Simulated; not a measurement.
# ClF: energies up the ladder

Aim: energies up the ladder, for ClF, with the cost of each level.

Computed with an electronic-structure code (the levels named in each step, unless a step's input says otherwise).

**Measured values to compare with.**

These values for the free ClF molecule come from reference works and suit a general check of a calculation better than a fine test.

The equilibrium Cl–F distance is given as $1.63$ Å [4], and a second compilation has $1.6281$ Å [5]. The two agree on rounding, and the equilibrium distance can be set directly beside a computed energy minimum.

For the bond dissociation energy, the compiled values are $61.0$ kcal/mol at 298 K [1], $60.5$ kcal/mol [2] and $60.3$ kcal/mol [3], a span of $0.7$ kcal/mol. A static bond energy computed without spin-orbit coupling lies above the 0 K dissociation energy by roughly 2 kcal/mol, about half of it zero-point energy and half the spin-orbit lowering of the free atoms, while the 298 K enthalpy is itself roughly 1 kcal/mol above the 0 K value.

The formation enthalpies agree less well. At 298 K one compilation gives $-13.5$ kcal/mol [10] and another $-50.3$ kJ/mol [11], or about $-12$ kcal/mol; an old value for 0 K is $-12.12 \pm 0.6$ kcal/mol [9]. The quantity hardly changes between these temperatures, so all three can be compared. Taken with the well-known enthalpies of the free atoms, the 298 K bond energy implies about $-13$ kcal/mol, which favours the more negative figure; the other two are doubtful.

The dipole moment is $0.88$ D [4] or $0.89$ D [6], which tests the magnitude of a computed dipole to about a hundredth of a debye.

The quadrupole coupling constant $eqQ$ of $^{35}$Cl is $-146.0$ MHz [8], and the same magnitude appears unsigned in another compilation [7]. A computed field gradient at chlorine must first be converted with a nuclear quadrupole moment, whose adopted value affects the comparison.

Sources

[1] a printed reference work, on bond dissociation energies of gaseous molecules
[2] a printed reference work, on bond properties of heteronuclear diatomic molecules
[3] a printed reference work, on bond lengths and energies of heteronuclear diatomics
[4] a printed reference work, on bond lengths and dipole moments of small molecules
[5] a printed reference work, on bond force constants and lengths of diatomic molecules
[6] a printed reference work, on preparation and properties of halogen fluorides
[7] a printed reference work, on nuclear quadrupole coupling in diatomic halides
[8] a printed reference work, on nuclear quadrupole coupling constants in molecules
[9] a printed reference work, on enthalpies of formation of small gas molecules
[10] a printed reference work, on thermodynamic properties of gaseous interhalogen compounds
[11] a printed reference work, on standard thermodynamic properties of inorganic substances

The values used for the comparison:

NIST CCCBDB Release 22 (SRD 101), experimental dipoles reports, for the gas of ClF: dipole moment 0.88 D.

The runs below are set against these values where they give the same quantity.

## Step 1: The starting structure

Bond lengths: F1–Cl2 1.682 Å.

As a file:

```xyz
2

F     0.0000    0.0000    0.0000
Cl    0.0000    0.0000    1.6816
```

## Step 2: A rough first relaxation, PBE-D4/def2-SVP

This run stands in another session on the same molecule. It ended at:

```xyz
2

F     0.0000    0.0000    0.0044
Cl    0.0000    0.0000    1.6772
```

## Step 3: Relaxation, PBE0-D4/def2-TZVPP

This run stands in another session on the same molecule. It ended at:

```xyz
2

F     0.0000    0.0000    0.0310
Cl    0.0000    0.0000    1.6506
```

## Step 4: Frequencies, PBE0-D4/def2-TZVPP

The input, input.yaml:

```yaml
crystal:
  periodic: [false, false, false]
  atoms:
    - { symbol: F, position_ang: [0.0, 0.0, 0.03102341] }
    - { symbol: Cl, position_ang: [0.0, 0.0, 1.65055659] }
basis:
  gaussian: { orbitals: def2-TZVPP }
hamiltonian:
  xc: pbe0
  dispersion: d4
phonons: {}
```

Run with:

```bash
> dft run input.yaml --threads 2 --pin off --max-ram 5120MiB --backend cpu --events-out ev --progress --plain --runs-dir out
```

The log of the run, shortened:

```text
Warning: RAYON_NUM_THREADS=2 ignored (pool sized by the plan → 2); use --threads N
[...]
Functional definition: PBE0
[...]
481 factors; their error is unknown
[...]
mean field -15232.11494663 eV, -559.7698995905 hartree, gradient 6.1e-6 eV, S^2 0.000000; 0 other end points of the search recorded, 0 dependent functions left out
[...]
reference -15232.11496110 eV, -559.7699001219 hartree; 13, 13 occupied and 60, 60 virtual orbitals, 481 factors
[...]
481 factors; their error is unknown
mean field -15232.11494663 eV, -559.7698995905 hartree, gradient 2.3e-6 eV, S^2 0.000000; 0 other end points of the search recorded, 0 dependent functions left out
[...]
reference -15232.11496110 eV, -559.7699001219 hartree; 13, 13 occupied and 60, 60 virtual orbitals, 481 factors
[...]
481 factors; their error is unknown
[...]
mean field -15232.11494663 eV, -559.7698995905 hartree, gradient 2.3e-6 eV, S^2 0.000000; 0 other end points of the search recorded, 0 dependent functions left out
[...]
reference -15232.11496110 eV, -559.7699001219 hartree; 13, 13 occupied and 60, 60 virtual orbitals, 481 factors
[...]
481 factors; their error is unknown
mean field -15232.11494663 eV, -559.7698995905 hartree, gradient 2.3e-6 eV, S^2 0.000000; 0 other end points of the search recorded, 0 dependent functions left out
[...]
reference -15232.11496110 eV, -559.7699001219 hartree; 13, 13 occupied and 60, 60 virtual orbitals, 481 factors
[...]
481 factors; their error is unknown
[...]
reference -15232.11496110 eV, -559.7699001219 hartree; 13, 13 occupied and 60, 60 virtual orbitals, 481 factors
[...]
481 factors; their error is unknown
mean field -15232.11494663 eV, -559.7698995905 hartree, gradient 2.3e-6 eV, S^2 0.000000; 0 other end points of the search recorded, 0 dependent functions left out
[...]
reference -15232.11496110 eV, -559.7699001219 hartree; 13, 13 occupied and 60, 60 virtual orbitals, 481 factors
[...]
481 factors; their error is unknown
[...]
mean field -15232.11494663 eV, -559.7698995905 hartree, gradient 2.3e-6 eV, S^2 0.000000; 0 other end points of the search recorded, 0 dependent functions left out
[...]
reference -15232.11496110 eV, -559.7699001219 hartree; 13, 13 occupied and 60, 60 virtual orbitals, 481 factors
[...]
481 factors; their error is unknown
mean field -15232.11485108 eV, -559.7698960791 hartree, gradient 2.3e-6 eV, S^2 0.000000; 0 other end points of the search recorded, 0 dependent functions left out
[...]
reference -15232.11486554 eV, -559.7698966102 hartree; 13, 13 occupied and 60, 60 virtual orbitals, 481 factors
[...]
481 factors; their error is unknown
mean field -15232.11484920 eV, -559.7698960099 hartree, gradient 2.3e-6 eV, S^2 0.000000; 0 other end points of the search recorded, 0 dependent functions left out
[...]
reference -15232.11486368 eV, -559.7698965418 hartree; 13, 13 occupied and 60, 60 virtual orbitals, 481 factors
Total energy: -15232.12526412 eV, -559.7702787510 hartree
Atom 0 at     0.000000     0.000000     0.031023 Å, force     0.000000     0.000000     0.000046 eV/Å
Atom 1 at     0.000000     0.000000     1.650557 Å, force    -0.000000    -0.000000    -0.000046 eV/Å
Dipole moment:    -0.000000    -0.000000     0.185806 e Å
Vibrations: 823.91 cm⁻¹, zero-point energy 0.051076 eV
```

Run time: 4.8 s. Hardware: 2 threads of Arm Neoverse V1, shared host; peak memory 0.11 GiB.

Harmonic frequencies (cm⁻¹; negative: imaginary): 824.

## Step 5: Single point, PBE-D4/def2-TZVPP

input.yaml, as its differences from that of step 4:

```diff
@@ -8,4 +8,3 @@
 hamiltonian:
-  xc: pbe0
+  xc: pbe
   dispersion: d4
-phonons: {}
```

Run with:

```bash
> dft run input.yaml --threads 2 --pin off --max-ram 5120MiB --backend cpu --events-out ev --progress --plain --runs-dir out
```

The log of the run:

```text
Warning: RAYON_NUM_THREADS=2 ignored (pool sized by the plan → 2); use --threads N
Engine: dft, aarch64-unknown-linux-gnu
Functional definition: PBE
  parameter kappa = 0.804
  parameter beta = 0.06672455060314922
  exchange = pbe_x(kappa = kappa, mu = beta*pi^2/3)
  correlation = pbe_c(beta = beta)
450 factors; their error is unknown
mean field evaluation 1: about -15230.5634 eV, gradient 2.4e1 eV
mean field evaluation 2: about -15226.5247 eV, gradient 5.6e1 eV
mean field evaluation 4: about -15231.3462 eV, gradient 1.6e0 eV
mean field evaluation 8: about -15231.3399 eV, gradient 2.9e-2 eV
mean field -15231.33995073 eV, -559.7414190164 hartree, gradient 3.8e-5 eV, S^2 0.000000; 0 other end points of the search recorded, 0 dependent functions left out
reference -15231.33996997 eV, -559.7414197234 hartree; 13, 13 occupied and 60, 60 virtual orbitals, 450 factors
Total energy: -15231.35263652 eV, -559.7418852105 hartree
```

Run time: 0.32 s. Hardware: 2 threads of Arm Neoverse V1, shared host; peak memory 0.081 GiB.

## Step 6: Single point, r2SCAN-D4/def2-TZVPP

input.yaml, as its differences from that of step 5:

```diff
@@ -8,3 +8,3 @@
 hamiltonian:
-  xc: pbe
+  xc: r2scan
   dispersion: d4
```

Run with:

```bash
> dft run input.yaml --threads 2 --pin off --max-ram 5120MiB --backend cpu --events-out ev --progress --plain --runs-dir out
```

The log of the run:

```text
Warning: RAYON_NUM_THREADS=2 ignored (pool sized by the plan → 2); use --threads N
[... 1 set-up line as earlier in the session ...]
Functional definition: r2SCAN
  parameter k0 = 0.174
  parameter k1 = 0.065
  parameter a1 = 4.9479
  exchange = r2scan_x(k0 = k0, k1 = k1, a1 = a1)
  correlation = r2scan_c
450 factors; their error is unknown
mean field evaluation 1: about -15236.0728 eV, gradient 2.4e1 eV
mean field evaluation 2: about -15232.9099 eV, gradient 5.0e1 eV
mean field evaluation 4: about -15236.8241 eV, gradient 1.4e0 eV
mean field evaluation 8: about -15236.8170 eV, gradient 1.5e-2 eV
mean field -15236.81701831 eV, -559.9426975373 hartree, gradient 4.3e-5 eV, S^2 0.000000; 0 other end points of the search recorded, 0 dependent functions left out
reference -15236.81702287 eV, -559.9426977048 hartree; 13, 13 occupied and 60, 60 virtual orbitals, 450 factors
Total energy: -15236.81977119 eV, -559.9427987040 hartree
```

It took 0.88 s on 2 threads of Arm Neoverse V1, shared host; peak memory 0.089 GiB.

## Step 7: Single point, B3LYP-D4/def2-TZVPP

input.yaml, as its differences from that of step 6:

```diff
@@ -8,3 +8,3 @@
 hamiltonian:
-  xc: r2scan
+  xc: { name: B3LYP }
   dispersion: d4
```

Run with:

```bash
> dft run input.yaml --threads 2 --pin off --max-ram 5120MiB --backend cpu --events-out ev --progress --plain --runs-dir out
```

The log of the run:

```text
Warning: RAYON_NUM_THREADS=2 ignored (pool sized by the plan → 2); use --threads N
[... 1 set-up line as earlier in the session ...]
Functional definition: B3LYP
  parameter a0 = 0.2
  parameter ax = 0.72
  parameter ac = 0.81
  exchange = (1 - a0 - ax)*slater_x + ax*b88_x + a0*exact_x
  correlation = (1 - ac)*vwn_rpa_c + ac*lyp_c
469 factors; their error is unknown
mean field evaluation 1: about -15238.4861 eV, gradient 2.4e1 eV
mean field evaluation 2: about -15236.6653 eV, gradient 4.2e1 eV
mean field evaluation 4: about -15239.2276 eV, gradient 9.5e-1 eV
mean field evaluation 8: about -15239.2633 eV, gradient 1.9e-2 eV
mean field -15239.26330900 eV, -560.0325970620 hartree, gradient 3.1e-5 eV, S^2 0.000000; 0 other end points of the search recorded, 0 dependent functions left out
reference -15239.26346076 eV, -560.0326026390 hartree; 13, 13 occupied and 60, 60 virtual orbitals, 469 factors
Total energy: -15239.28421500 eV, -560.0333653434 hartree
```

Wall time 0.4 s (2 threads of Arm Neoverse V1, shared host); peak memory 0.095 GiB.

## Step 8: Single point, wB97M-V/def2-TZVPP

input.yaml, as its differences from that of step 7:

```diff
@@ -8,3 +8,2 @@
 hamiltonian:
-  xc: { name: B3LYP }
-  dispersion: d4
+  xc: { name: wB97M-V }
```

Run with:

```bash
> dft run input.yaml --threads 2 --pin off --max-ram 5120MiB --backend cpu --events-out ev --progress --plain --runs-dir out
```

The log of the run, shortened:

```text
Warning: RAYON_NUM_THREADS=2 ignored (pool sized by the plan → 2); use --threads N
[...]
Functional definition: wB97M-V
[...]
  gx(w, u) = 1 - cx + cx01*u + cx10*w
  gss(w, u) = css00 + css04*u^4 + css10*w + css20*w^2 + css43*w^4*u^3
  gos(w, u) = cos00 + cos10*w + (cos20 + cos21*u)*w^2 + (cos60 + cos61*u)*w^6
[...]
      + integral(e_c_pw_mod_opposite_spin*gos(b97_w_opposite, b97_u_opposite)) + vv10(b, c)
466 factors; their error is unknown
67 factors; integrals over basis functions are off by at most 8.3e-5 eV
[...]
mean field -15237.58785094 eV, -559.9710251142 hartree, gradient 1.4e-5 eV, S^2 0.000000; 0 other end points of the search recorded, 0 dependent functions left out
reference -15237.58787174 eV, -559.9710258783 hartree; 13, 13 occupied and 60, 60 virtual orbitals, 466 factors
Total energy: -15237.58787174 eV, -559.9710258783 hartree
```

Run time: 1.3 s. Hardware: 2 threads of Arm Neoverse V1, shared host; peak memory 0.12 GiB.

## Step 9: Single point, B2PLYP/def2-TZVPP

input.yaml, as its differences from that of step 8:

```diff
@@ -8,2 +8,2 @@
 hamiltonian:
-  xc: { name: wB97M-V }
+  xc: { name: B2PLYP }
```

Run with:

```bash
> dft run input.yaml --threads 2 --pin off --max-ram 5120MiB --backend cpu --events-out ev --progress --plain --runs-dir out
```

The log of the run, shortened:

```text
Warning: RAYON_NUM_THREADS=2 ignored (pool sized by the plan → 2); use --threads N
[...]
Functional definition: B2PLYP
[...]
460 factors; integrals over basis functions are off by at most 1.3e-3 eV
[...]
mean field -15229.94736339 eV, -559.6902423754 hartree, gradient 3.6e-6 eV, S^2 0.000000; 0 other end points of the search recorded, 0 dependent functions left out
6 core orbitals not correlated: weight in the atoms' cores, before any rotation towards them, 1.000 or more for the frozen orbitals, at most 0.000 for the correlated occupied ones
reference -15229.94746060 eV, -559.6902459479 hartree; 7, 7 occupied and 60, 60 virtual orbitals, 460 factors
second order -14.53803364 eV of doubles, -0.00000000 eV of singles
Total energy: -15233.87272968 eV, -559.8344969260 hartree
```

It took 0.6 s on 2 threads of Arm Neoverse V1, shared host; peak memory 0.094 GiB.

## Step 10: Single point, LDA/def2-TZVPP

input.yaml, as its differences from that of step 9:

```diff
@@ -8,2 +8,2 @@
 hamiltonian:
-  xc: { name: B2PLYP }
+  xc: lda
```

Run with:

```bash
> dft run input.yaml --threads 2 --pin off --max-ram 5120MiB --backend cpu --events-out ev --progress --plain --runs-dir out
```

The log of the run:

```text
Warning: RAYON_NUM_THREADS=2 ignored (pool sized by the plan → 2); use --threads N
[... 1 set-up line as earlier in the session ...]
Functional definition: SPW92
  exchange = slater_x
  correlation = pw_c
450 factors; their error is unknown
mean field evaluation 1: about -15180.4906 eV, gradient 2.3e1 eV
mean field evaluation 2: about -15176.7990 eV, gradient 5.4e1 eV
mean field evaluation 4: about -15181.2006 eV, gradient 1.7e0 eV
mean field evaluation 8: about -15181.1949 eV, gradient 2.8e-2 eV
mean field -15181.19491224 eV, -557.8986228414 hartree, gradient 5.1e-5 eV, S^2 0.000000; 0 other end points of the search recorded, 0 dependent functions left out
reference -15181.19493023 eV, -557.8986235026 hartree; 13, 13 occupied and 60, 60 virtual orbitals, 450 factors
Total energy: -15181.19493023 eV, -557.8986235026 hartree
```

It took 0.23 s on 2 threads of Arm Neoverse V1, shared host; peak memory 0.078 GiB.

## Step 11: Single point, PBE0-D4/def2-SVP

input.yaml, as its differences from that of step 10:

```diff
@@ -6,4 +6,5 @@
 basis:
-  gaussian: { orbitals: def2-TZVPP }
+  gaussian: { orbitals: def2-SVP }
 hamiltonian:
-  xc: lda
+  xc: pbe0
+  dispersion: d4
```

Run with:

```bash
> dft run input.yaml --threads 2 --pin off --max-ram 5120MiB --backend cpu --events-out ev --progress --plain --runs-dir out
```

The log of the run:

```text
Warning: RAYON_NUM_THREADS=2 ignored (pool sized by the plan → 2); use --threads N
[... 2 set-up lines as earlier in the session ...]
  parameter a = 0.25
[... 2 set-up lines as earlier in the session ...]
  exchange = (1 - a)*pbe_x(kappa = kappa, mu = beta*pi^2/3) + a*exact_x
[... 1 set-up line as earlier in the session ...]
286 factors; integrals over basis functions are off by at most 1.3e-3 eV
mean field evaluation 1: about -15223.5137 eV, gradient 2.0e1 eV
mean field evaluation 2: about -15222.7997 eV, gradient 2.9e1 eV
mean field evaluation 4: about -15224.1122 eV, gradient 4.8e-1 eV
mean field evaluation 8: about -15224.1126 eV, gradient 5.2e-3 eV
mean field -15224.11260793 eV, -559.4758190673 hartree, gradient 1.3e-5 eV, S^2 0.000000; 0 other end points of the search recorded, 0 dependent functions left out
reference -15224.11261587 eV, -559.4758193591 hartree; 13, 13 occupied and 19, 19 virtual orbitals, 286 factors
Total energy: -15224.12291889 eV, -559.4761979881 hartree
```

It took 0.22 s on 2 threads of Arm Neoverse V1, shared host; peak memory 0.069 GiB.

## Step 12: Single point, PBE-D4/def2-SVP

input.yaml, as its differences from that of step 11:

```diff
@@ -8,3 +8,3 @@
 hamiltonian:
-  xc: pbe0
+  xc: pbe
   dispersion: d4
```

Run with:

```bash
> dft run input.yaml --threads 2 --pin off --max-ram 5120MiB --backend cpu --events-out ev --progress --plain --runs-dir out
```

The log of the run, shortened:

```text
Warning: RAYON_NUM_THREADS=2 ignored (pool sized by the plan → 2); use --threads N
[... 6 set-up lines as earlier in the session ...]
343 factors; their error is unknown
mean field evaluation 1: about -15222.5024 eV, gradient 2.2e1 eV
mean field evaluation 2: about -15219.3406 eV, gradient 4.8e1 eV
mean field evaluation 4: about -15223.2719 eV, gradient 1.1e0 eV
mean field evaluation 8: about -15223.2512 eV, gradient 8.5e-3 eV
mean field -15223.25120618 eV, -559.4441631367 hartree, gradient 1.6e-5 eV, S^2 0.000000; 0 other end points of the search recorded, 0 dependent functions left out
reference -15223.25121678 eV, -559.4441635264 hartree; 13, 13 occupied and 19, 19 virtual orbitals, 343 factors
Total energy: -15223.26388333 eV, -559.4446290136 hartree
```

Run time: 0.2 s. Hardware: 2 threads of Arm Neoverse V1, shared host; peak memory 0.068 GiB.

## Step 13: Single point, CCSD(T)/def2-TZVPP

input.yaml, as its differences from that of step 12:

```diff
@@ -6,5 +6,4 @@
 basis:
-  gaussian: { orbitals: def2-SVP }
-hamiltonian:
-  xc: pbe
-  dispersion: d4
+  gaussian: { orbitals: def2-TZVPP }
+correlation:
+  method: ccsd_t
```

Run with:

```bash
> dft run input.yaml --threads 2 --pin off --max-ram 5120MiB --backend cpu --events-out ev --progress --plain --runs-dir out
```

The log of the run, shortened:

```text
Warning: RAYON_NUM_THREADS=2 ignored (pool sized by the plan → 2); use --threads N
[...]
Functional definition: HF
[...]
460 factors; integrals over basis functions are off by at most 1.3e-3 eV
[...]
mean field -15208.47575302 eV, -558.9011752482 hartree, gradient 1.1e-6 eV, S^2 0.000000; 0 other end points of the search recorded, 0 dependent functions left out
6 core orbitals not correlated: weight in the atoms' cores, before any rotation towards them, 1.000 or more for the frozen orbitals, at most 0.000 for the correlated occupied ones
reference -15208.47575302 eV, -558.9011752482 hartree; 7, 7 occupied and 60, 60 virtual orbitals, 460 factors
second order -12.06371591 eV of doubles, -0.00000000 eV of singles
cycle   1  -12.20322880 eV  change   -1.4e-1 eV  update   7.4e-2
[...]
cycle   9  -12.56963440 eV  change   -3.1e-6 eV  update   7.9e-6
perturbative correction -0.44690494 eV, -0.0164234536 hartree
Total energy: -15221.49229236 eV, -559.3795242461 hartree
```

Run time: 0.64 s. Hardware: 2 threads of Arm Neoverse V1, shared host; peak memory 0.14 GiB.

## Step 14: Single point, CCSD(T)/def2-QZVPP

input.yaml, as its differences from that of step 13:

```diff
@@ -6,3 +6,3 @@
 basis:
-  gaussian: { orbitals: def2-TZVPP }
+  gaussian: { orbitals: def2-QZVPP.json }
 correlation:
```

Run with:

```bash
> dft run input.yaml --threads 2 --pin off --max-ram 5120MiB --backend cpu --events-out ev --progress --plain --runs-dir out
```

The log of the run, shortened:

```text
Warning: RAYON_NUM_THREADS=2 ignored (pool sized by the plan → 2); use --threads N
[...]
[... 1 set-up line as earlier in the session ...]
[...]
779 factors; integrals over basis functions are off by at most 1.0e-3 eV
[...]
mean field -15208.96941499 eV, -558.9193169910 hartree, gradient 1.4e-6 eV, S^2 0.000000; 0 other end points of the search recorded, 0 dependent functions left out
6 core orbitals not correlated: weight in the atoms' cores, before any rotation towards them, 1.000 or more for the frozen orbitals, at most 0.000 for the correlated occupied ones
reference -15208.96941499 eV, -558.9193169910 hartree; 7, 7 occupied and 114, 114 virtual orbitals, 779 factors
second order -13.27729004 eV of doubles, -0.00000000 eV of singles
cycle   1  -13.30396485 eV  change   -2.7e-2 eV  update   7.6e-2
[...]
cycle   9  -13.68167363 eV  change   -1.1e-5 eV  update   8.8e-6
perturbative correction -0.54077666 eV, -0.0198731757 hartree
Total energy: -15223.19186527 eV, -559.4419823987 hartree
```

Run time: 3.2 s. Hardware: 2 threads of Arm Neoverse V1, shared host; peak memory 0.46 GiB.

## Step 15: Extrapolation to the basis-set limit

CCSD(T)/CBS estimate, frozen core: CCSD(T) correlation extrapolated, from def2-TZVPP and def2-QZVPP: mean field -15209.0374 eV, total -15224.1531 eV. The exponents are 7.88 (mean field) and 2.97 (correlation).

## Step 16: Geometries side by side

| level | F1–Cl2 (Å) | rotational constants (MHz) | dipole (D) | highest frequency (cm⁻¹) | CPU time |
| --- | --- | --- | --- | --- | --- |
| PBE0-D4/def2-TZVPP | 1.6195 | 15652 | 0.89 | 824 | 5 s |

Constants are for the commonest isotopes at the equilibrium geometry; times are CPU times of the relaxations.

## Step 17: Total energies

| level | energy (eV) | CPU time |
| --- | --- | --- |
| PBE-D4/def2-TZVPP | -15231.3526 | 0.52 s |
| r2SCAN-D4/def2-TZVPP | -15236.8198 | 1.4 s |
| B3LYP-D4/def2-TZVPP | -15239.2842 | 0.65 s |
| wB97M-V/def2-TZVPP | -15237.5879 | 2.4 s |
| B2PLYP/def2-TZVPP | -15233.8727 | 1.1 s |
| LDA/def2-TZVPP | -15181.1949 | 0.35 s |
| PBE0-D4/def2-SVP | -15224.1229 | 0.36 s |
| PBE-D4/def2-SVP | -15223.2639 | 0.29 s |
| CCSD(T)/def2-TZVPP | -15221.4923 | 1.1 s |
| CCSD(T)/def2-QZVPP | -15223.1919 | 6.1 s |
| CCSD(T)/CBS | -15224.1531 | - |

## Step 18: Summary of results

| quantity | value |
| --- | --- |
| F1–Cl2 at PBE0-D4/def2-TZVPP | 1.620 Å |
| frequencies at PBE0-D4/def2-TZVPP | 824 cm⁻¹ |
| energy at CCSD(T)/CBS | -15224.153 eV |

In words: Against the measured dipole moment of ClF, 0.88 D (NIST CCCBDB Release 22 (SRD 101), experimental dipoles), the calculated 0.89 D is off by +1.4 %. 2 values of this kind are on record in papers (0.85 to 0.88 D); this one was drawn at random among those near their median. That is PBE0-D4/def2-TZVPP. No mode is imaginary, so the geometry is a minimum. These totals serve in differences with atoms or fragments at the same level; alone they don't rank the methods.
